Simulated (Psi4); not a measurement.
# HNO2 (nitrous acid) at MP2/cc-pV5Z (density fitting, density fitting for correlation, sweep point 4)

Aim: the vertical electron affinity of HNO2 (nitrous acid) at MP2/cc-pV5Z (density fitting, density fitting for correlation, sweep point 4), from 2 runs. 

Program for the calculation: Psi4 1.11.

**What is known from experiment.**

Nitrous acid has planar trans and cis conformers, which need separate calculations. For the ideal gas at 0 K, a reference work gives formation enthalpies from the elements of $-17.37 \pm 0.32$ kcal/mol (trans) and $-16.85 \pm 0.32$ kcal/mol (cis) [1]. Another compilation gives $-78.66$ and $-76.57$ kJ/mol, respectively, for the gas [2]; these fit room temperature rather than 0 K, since the thermal shift makes the formation enthalpy more negative by roughly 6 kJ/mol. Both place trans lower, by $0.52$ kcal/mol [1] and $2.09$ kJ/mol [2]. Zero-point energy makes the 0 K formation enthalpies less negative than static reaction energies, by roughly 5 kcal/mol. The total dipole moment of the gas-phase cis conformer is compiled as $1.423$ D [4].

Infrared spectra were taken at 11 K in solid argon, on material sublimed from electron-irradiated ice and redeposited with the argon; both conformers were identified by comparison with literature band positions [3]. The trans lines include the O–H stretch at $3568.4$ cm$^{-1}$, the N=O stretch at $1688.1$ cm$^{-1}$ and, as the lower member of a close pair, the N–O–H bend at $1263.8$ cm$^{-1}$ [3]. For cis, the N=O stretch lies at $1632.8$ cm$^{-1}$ and the N–O stretch at $850.2$ cm$^{-1}$ [3]. These are anharmonic fundamentals of a molecule held in a matrix. A harmonic calculation should place the O–H stretch higher, by roughly 200 cm$^{-1}$, mostly through anharmonicity, with a smaller contribution from the lowering of this mode by argon.

Sources

[1] a printed reference work, on enthalpies of formation of small gas molecules
[2] a printed reference work, on thermochemical data and chemical exergy of inorganic compounds
[3] "VIZSLA -- Versatile Ice Zigzag Sublimation Setup for Laboratory Astrochemistry" (2021, arXiv:2107.00445)
[4] a printed reference work, on electric dipole moments of small molecules

This is context; the session makes no direct comparison.

## Step 1: The system as given

HNO2: 4 atoms, total charge 0, spin state singlet. As SMILES, `O=NO`. Geometry: relaxed at PBE0-D4/def2-TZVP.

Bond lengths: O1–N2 1.162 Å, N2–O3 1.397 Å, O3–H4 0.967 Å. Angles: O1–N2–O3 111.2°, N2–O3–H4 102.9°.

## Step 2: The energy at MP2/cc-pV5Z (density fitting, density fitting for correlation, sweep point 4)

The input, calc.in:

```
memory 1600 mb

molecule system {
  0 1
  O      0.78168521     0.08925176     2.71602777
  N      0.60499582    -0.79255114     0.71312595
  O     -0.68530918     0.82138836    -0.93097358
  H     -0.70135295    -0.11808899    -2.49818014
  units bohr
  symmetry c1
}

set {
  basis cc-pV5Z
  puream true
  scf_type df
  num_frozen_docc 3
}

energy('mp2')
print_variables()
```

On the command line:

```sh
$ psi4 -i calc.in -o calc.out -n 1
```

calc.out:

```text
[...]
  Running in c1 symmetry.
[...]
  Nuclear repulsion =   70.553867082187708
[...]
  Multiplicity = 1
[...]
  Nalpha       = 12
  Nbeta        = 12
[...]
    Number of basis functions: 328
[...]
   @DF-RHF iter   1:  -204.65190318005781   -6.85348e-01   1.50147e-03 DIIS/ADIIS
[...]
   @DF-RHF iter  12:  -204.74448406457083   -1.34577e-10   8.59241e-09 DIIS
[...]
    Orbital Energies [Eh]
    ---------------------
    Doubly Occupied:
       1A    -20.654386     2A    -20.638960     3A    -15.788820
       4A     -1.614527     5A     -1.411004     6A     -0.945461
       7A     -0.793028     8A     -0.733907     9A     -0.690236
      10A     -0.624197    11A     -0.529240    12A     -0.457703
[...]
  @DF-RHF Final Energy:  -204.74448406457083
   => Energetics <=
    Nuclear Repulsion Energy =             70.5538670821877076
    One-Electron Energy =                -420.8337655705425391
    Two-Electron Energy =                 145.5354144237840046
    Total Energy =                       -204.7444840645708268
[...]
 Multipole Moments:
 ------------------------------------------------------------------------------------
     Multipole            Electronic (a.u.)      Nuclear  (a.u.)        Total (a.u.)
 ------------------------------------------------------------------------------------
 L = 1.  Multiply by 2.5417464519 to convert [e a0] to [Debye]
 Dipole X            :          0.3823135           -0.4475488           -0.0652353
 Dipole Y            :         -0.2944192           -0.0906441           -0.3850633
 Dipole Z            :          0.7834045           -1.6187798           -0.8353753
 Magnitude           :                                                    0.9221612
[...]
```

It took 9.6 s on 1 thread of Intel Xeon Platinum 8488C (Sapphire Rapids), shared host; peak memory 0.83 GiB.

## Step 3: The doublet anion at the same level

The input, hno2.dat:

```
memory 1600 mb

molecule m {
  -1 2
  O      0.78168521     0.08925176     2.71602777
  N      0.60499582    -0.79255114     0.71312595
  O     -0.68530918     0.82138836    -0.93097358
  H     -0.70135295    -0.11808899    -2.49818014
  units bohr
  symmetry c1
}

set basis cc-pV5Z
set reference uhf
set puream true
set scf_type df
set num_frozen_docc 3
set maxiter 100

e_tot, wfn = energy("mp2", return_wfn=True)
```

On the command line:

```sh
$ psi4 hno2.dat hno2.out -n 1
```

hno2.out:

```text
[...]
  Running in c1 symmetry.
[...]
  Nuclear repulsion =   70.553867082187708
[...]
  Multiplicity = 2
[...]
  Nalpha       = 13
  Nbeta        = 12
[...]
    Number of basis functions: 328
[...]
   @DF-UHF iter   1:  -204.58810024184277   -6.21545e-01   1.62469e-03 ADIIS/DIIS
[...]
   @DF-UHF iter  15:  -204.71543599076725   -3.97620e-11   4.65429e-09 DIIS
[...]
   @S^2 Observed:                7.695422690E-01
[...]
    Orbital Energies [Eh]
    ---------------------
    Alpha Occupied:
       1A    -20.336353     2A    -20.272923     3A    -15.380321
       4A     -1.278613     5A     -1.105048     6A     -0.650811
       7A     -0.472628     8A     -0.455650     9A     -0.408274
      10A     -0.302048    11A     -0.281893    12A     -0.129126
      13A     -0.048037
    Alpha Virtual:
      14A      0.267172    15A      0.417935    16A      0.438199
      17A      0.511741    18A      0.542644    19A      0.559289
      20A      0.603574    21A      0.609571    22A      0.616195
      23A      0.635194    24A      0.667308    25A      0.697538
[...]
  @DF-UHF Final Energy:  -204.71543599076725
   => Energetics <=
    Nuclear Repulsion Energy =             70.5538670821877076
    One-Electron Energy =                -428.8135441352955581
    Two-Electron Energy =                 153.5442410623406033
    Total Energy =                       -204.7154359907672472
  UHF NO Occupations:
  HONO-2 :   11  A 1.9969772
  HONO-1 :   12  A 1.9947459
[...]
 Multipole Moments:
 ------------------------------------------------------------------------------------
     Multipole            Electronic (a.u.)      Nuclear  (a.u.)        Total (a.u.)
 ------------------------------------------------------------------------------------
 L = 1.  Multiply by 2.5417464519 to convert [e a0] to [Debye]
 Dipole X            :          0.2209590           -0.4475488           -0.2265898
 Dipole Y            :         -0.0443842           -0.0906441           -0.1350283
 Dipole Z            :          0.6555201           -1.6187798           -0.9632597
 Magnitude           :                                                    0.9987216
[...]
```

Wall time 13 s (1 thread of Intel Xeon Platinum 8488C (Sapphire Rapids), shared host); peak memory 0.85 GiB.

## Step 4: Summary of results

At MP2/cc-pV5Z (density fitting, density fitting for correlation, sweep point 4), 3 core orbitals frozen:

| quantity | value |
| --- | --- |
| singlet HNO2: total energy | -205.49476 Eh |
| singlet HNO2: HOMO energy (Hartree–Fock orbitals) | -12.45 eV |
| singlet HNO2: LUMO energy (Hartree–Fock orbitals) | 2.40 eV |
| singlet HNO2: HOMO–LUMO gap (Hartree–Fock orbitals) | 14.85 eV |
| singlet HNO2: correlation energy (3 core orbitals frozen) | -750.3 mEh |
| doublet anion: total energy | -205.46478 Eh |
| doublet anion: HOMO energy (Hartree–Fock orbitals) (highest over α and β) | -1.31 eV |
| doublet anion: LUMO energy (Hartree–Fock orbitals) (lowest over α and β) | 7.27 eV |
| doublet anion: correlation energy (3 core orbitals frozen) | -749.3 mEh |
| doublet anion: ⟨S²⟩ of the reference determinant | 0.770 |
| vertical electron affinity (to the doublet anion) | -0.816 eV |

**Reading.** The anion lies 0.82 eV (78.7 kJ/mol) above the neutral: the electron isn't bound at this level, and such a value depends on the basis. Without diffuse functions anions come out too high.
